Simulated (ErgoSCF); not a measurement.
# HF/STO-3G run of C3H4 (allene)

Aim: the vertical ionisation energy of C3H4 (allene) at HF/STO-3G, from 2 runs. 

The results are computed with ErgoSCF 3.8.

2 further runs of the same task are left out: 2 that didn't finish.

**Experimental background.**

**Q: What is the geometry of the gas-phase molecule?**
A: Electron diffraction combined with infrared data gives equilibrium lengths of 1.3082 ± 0.001 Å for C=C and 1.076 ± 0.003 Å for C–H, with an equilibrium H–C–H angle of 118.2 ± 0.5° [2]. The thermally averaged r_g lengths at room temperature are 1.3129 ± 0.0009 Å and 1.102 ± 0.002 Å [2]. An optimised structure belongs beside the equilibrium set, since vibrational averaging lengthens C–H by 0.026 Å. The zero-point average angle, 118.3 ± 0.3° [2], agrees with the equilibrium one.

**Q: How much energy removes one electron?**
A: A reference work gives an adiabatic ionisation energy of 9.65 eV [4], slightly below the usual value of roughly 9.7 eV.

**Q: What is known of double ionisation?**
A: Electron-pair coincidence spectra of an effusive gas beam, taken with 40.8 and 100 eV photons, place the vertical energy of the first band at about 28.5 eV [3]. With the help of calculations, a substructure at 27.7 eV is assigned to the lowest triplet state of the dication, one at 28.6 eV to the lowest singlet and one at 29.5 eV to the second singlet [3]. Earlier charge-exchange experiments, quoted in the same paper, gave 28.2 ± 0.3 eV for the expected triplet ground state [3]. That agrees with the band as a whole but lies 0.5 eV above the substructure assigned to the triplet.

**Q: Where does triple ionisation begin?**
A: With 100 eV photons, the valence signal rises without structure from a possible onset near 50 eV, uncertain by almost 2 eV [3]. This is a threshold estimate, not a vertical energy.

**Q: Which thermochemical values are available?**
A: Reference works give a formation enthalpy of 191.3 kJ/mol for the ideal gas at 298 K [1] and a gas-phase proton affinity of 186.3 kcal/mol [5]. The latter belongs to an older scale, and later evaluations are about 1 kcal/mol lower.

Sources

[1] a printed reference work, on hydrocarbon photochemistry in outer planet atmospheres
[2] a printed reference work, on gas-phase structures of small organic molecules
[3] "Single photon double and triple ionisation of allene" (2021, arXiv:2108.12671)
[4] a printed reference work, on ionization energies and electron affinities of organic molecules
[5] a printed reference work, on ion-molecule reactions and isomeric ion reactivity

This is context; the session makes no direct comparison.

## (1) The structure to begin with

C3H4: 7 atoms, total charge 0, spin state singlet. As SMILES, `C=C=C`. Geometry: relaxed at PBE0-D4/def2-TZVP.

Bond lengths: C1–C2 1.299 Å, C2–C3 1.299 Å, C1–H4 1.085 Å, C1–H5 1.085 Å, C3–H6 1.085 Å, C3–H7 1.085 Å. Angles: C1–C2–C3 180.0°, C2–C1–H4 121.1°, C2–C1–H5 121.1°, C2–C3–H6 121.1°, C2–C3–H7 121.1°, H4–C1–H5 117.7°, H6–C3–H7 117.7°.

## (2) A single-point energy at HF/STO-3G

geom.xyz

```xyz
7

C     -1.043070     0.330920    -0.700490
C      0.000000     0.000000     0.000000
C      1.043060    -0.330920     0.700500
H     -1.944480    -0.272700    -0.684250
H     -1.042610     1.220370    -1.321810
H      1.814830    -0.972860     0.288850
H      1.172270     0.025170     1.717200
```

input.ego

```
# C3H4
set_nthreads(1)
molecule "geom.xyz"
tmpdir = "."
spin_polarization = 0
scf.output_mulliken_pop = 1
basis = "STO-3G"
scf.use_diagonalization = 1
scf.max_number_of_iterations = 120
run "HF"
```

The basis set STO-3G is read from a file made from the Basis Set Exchange's data (not shown).

The run is started by

```console
$ ergo < input.ego
```

Output:

```text
INMA ERGO version 3.8
INMA  spin_polarization := 0
INMA  output_mulliken_pop := 1
INMA  basis := STO-3G
INMA Basis really set to STO-3G
INMA  use_diagonalization := 1
INMA  max_number_of_iterations := 120
INMA running HF
INMA Running HF
INSC SCF_general constructor, number of basis functions: 19
INSC Min internuclear distance:      2.05030 a.u.  =      1.08497 Angstrom
INSC Max internuclear distance:      7.45660 a.u.  =      3.94586 Angstrom
INSC Euclidean norm of overlap matrix =          2.21595208376  (acc 1.49e-08)
INSC Euclidean norm of invCholFactor after truncation =          2.44436324295
INSC Beginning of SCF cycle 1
INSC nuclearEnergy, energy_2el, energy = 59.431134, 89.890764, -87.409711
INSC Energy   1 =        -87.40971090118
INSC maxabs FDS-SDF is     4.42
INDE E_HOMO =         -0.48405178078
INDE E_LUMO =         -0.13101902266
INSC Beginning of SCF cycle 2
INSC nuclearEnergy, energy_2el, energy = 59.431134, 101.170825, -114.212618
INSC Energy   2 =       -114.21261790776
INSC maxabs FDS-SDF is    0.188
INSC using DIIS to get combined Fock matrix, number of iters used for DIIS:  2
INDE E_HOMO =         -0.17779970721
INDE E_LUMO =          0.44559686280
INSC Beginning of SCF cycle 3
INSC nuclearEnergy, energy_2el, energy = 59.431134, 97.870824, -114.418846
INSC Energy   3 =       -114.41884560613  ( diff     -0.206227698370242 )
INSC maxabs FDS-SDF is   0.0162
INSC using DIIS to get combined Fock matrix, number of iters used for DIIS:  3
INDE E_HOMO =         -0.32090595863
INDE E_LUMO =          0.31240367704
INSC Beginning of SCF cycle 4
INSC nuclearEnergy, energy_2el, energy = 59.431134, 97.923896, -114.420699
INSC Energy   4 =       -114.42069888393  ( diff     -0.001853277793629 )
INSC maxabs FDS-SDF is   0.0122
INSC using DIIS to get combined Fock matrix, number of iters used for DIIS:  4
INDE E_HOMO =         -0.32067135882
INDE E_LUMO =          0.31504581557
INSC Beginning of SCF cycle 5
INSC nuclearEnergy, energy_2el, energy = 59.431134, 97.904052, -114.421138
INSC Energy   5 =       -114.42113826745  ( diff     -0.000439383523343 )
INSC maxabs FDS-SDF is  0.00116
INSC using DIIS to get combined Fock matrix, number of iters used for DIIS:  5
INDE E_HOMO =         -0.32007088196
INDE E_LUMO =          0.31649028262
INSC Beginning of SCF cycle 6
INSC nuclearEnergy, energy_2el, energy = 59.431134, 97.901960, -114.421158
INSC Energy   6 =       -114.42115803633  ( diff     -0.000019768880151 )
INSC maxabs FDS-SDF is  0.00021
INSC using DIIS to get combined Fock matrix, number of iters used for DIIS:  6
INDE E_HOMO =         -0.32003216435
INDE E_LUMO =          0.31649592902
INSC Beginning of SCF cycle 7
INSC nuclearEnergy, energy_2el, energy = 59.431134, 97.901681, -114.421158
INSC Energy   7 =       -114.42115843029  ( diff     -0.000000393957578 )
INSC maxabs FDS-SDF is 4.59e-05
INSC using DIIS to get combined Fock matrix, number of iters used for DIIS:  7
INDE E_HOMO =         -0.32006732631
INDE E_LUMO =          0.31646127299
INSC Beginning of SCF cycle 8
INSC nuclearEnergy, energy_2el, energy = 59.431134, 97.901589, -114.421158
INSC Energy   8 =       -114.42115847014  ( diff     -0.000000039857298 )
INSC maxabs FDS-SDF is 2.58e-06
INSC using DIIS to get combined Fock matrix, number of iters used for DIIS:  8
INDE E_HOMO =         -0.32006877801
INDE E_LUMO =          0.31645770874
INSC Beginning of SCF cycle 9
INSC nuclearEnergy, energy_2el, energy = 59.431134, 97.901571, -114.421158
INSC Energy   9 =       -114.42115847028  ( diff     -0.000000000138954 )
INSC maxabs FDS-SDF is 1.12e-07
RESC CONVERGED after   9 iterations.
RESC FINAL ENERGY:       -114.42115847028
TISC Main SCF loop took      0.53 usr cpu s       0.02 sys cpu s       0.55 wall s
INSC SCF: dipole_moment_x [atomic units] =       0.00000504
INSC SCF: dipole_moment_y [atomic units] =      -0.00000297
INSC SCF: dipole_moment_z [atomic units] =      -0.00000271
INSC Sum of Mulliken charges (electrons):      22.0000000
INSC Mulliken charge of atom 0 =      -0.1689898
INSC Mulliken charge of atom 1 =       0.0289680
INSC Mulliken charge of atom 2 =      -0.1689878
INSC Mulliken charge of atom 3 =       0.0772531
INSC Mulliken charge of atom 4 =       0.0772524
INSC Mulliken charge of atom 5 =       0.0772513
INSC Mulliken charge of atom 6 =       0.0772528
INSC Sum of Mulliken atomic charges:       0.0000000
```

It took 0.97 s on 1 thread of Arm Neoverse V1, shared host; peak memory 0.27 GiB.

## (3) The doublet cation

run.inp

```
set_nthreads(1)
molecule_inline Angstrom
C     -1.043070     0.330920    -0.700490
C      0.000000     0.000000     0.000000
C      1.043060    -0.330920     0.700500
H     -1.944480    -0.272700    -0.684250
H     -1.042610     1.220370    -1.321810
H      1.814830    -0.972860     0.288850
H      1.172270     0.025170     1.717200
EOF
charge = 1
spin_polarization = 1
scf.output_mulliken_pop = 1
tmpdir = "."
scf.max_number_of_iterations = 120
scf.use_diagonalization = 1
basis = "STO-3G"
run "HF"
```

The basis set STO-3G is read from a file made from the Basis Set Exchange's data (not shown).

The run is started by

```console
$ ergo < run.inp
```

Output:

```text
[...]
INSC SCF_general constructor, number of basis functions: 19
[...]
INSC Energy   1 =        -84.65755880970
[...]
INDE E_LUMO =         -0.22329645434
[...]
INSC Energy  78 =       -114.15179223396  ( diff     -0.000000000023960 )
[...]
RESC CONVERGED after  78 iterations.
RESC FINAL ENERGY:       -114.15179223396
RESC FINAL <S2> =          0.93390673247
[...]
INSC SCF: dipole_moment_x [atomic units] =      -0.24230548
INSC SCF: dipole_moment_y [atomic units] =       0.07686624
INSC SCF: dipole_moment_z [atomic units] =      -0.16272714
[...]
```

It took 7.5 s on 1 thread of Arm Neoverse V1, shared host; peak memory 0.27 GiB.

## (4) Summary of results

At HF/STO-3G:

```
                                          quantity          value
                        singlet C3H4: total energy  -114.42116 Eh
                       singlet C3H4: dipole moment         0.00 D
                      doublet cation: total energy  -114.15179 Eh
                              doublet cation: ⟨S²⟩          0.934
vertical ionisation energy (to the doublet cation)       7.330 eV
```

What this shows: The vertical ionisation energy comes to 7.33 eV (707 kJ/mol). In a minimal basis such a difference can be off by several eV, whatever the method. ⟨S²⟩ (doublet cation) is 0.93 where a pure doublet has 0.75: the reference is spin-contaminated. Mulliken charges (doublet cation) run from -0.07 on C3 to +0.23 on C2.
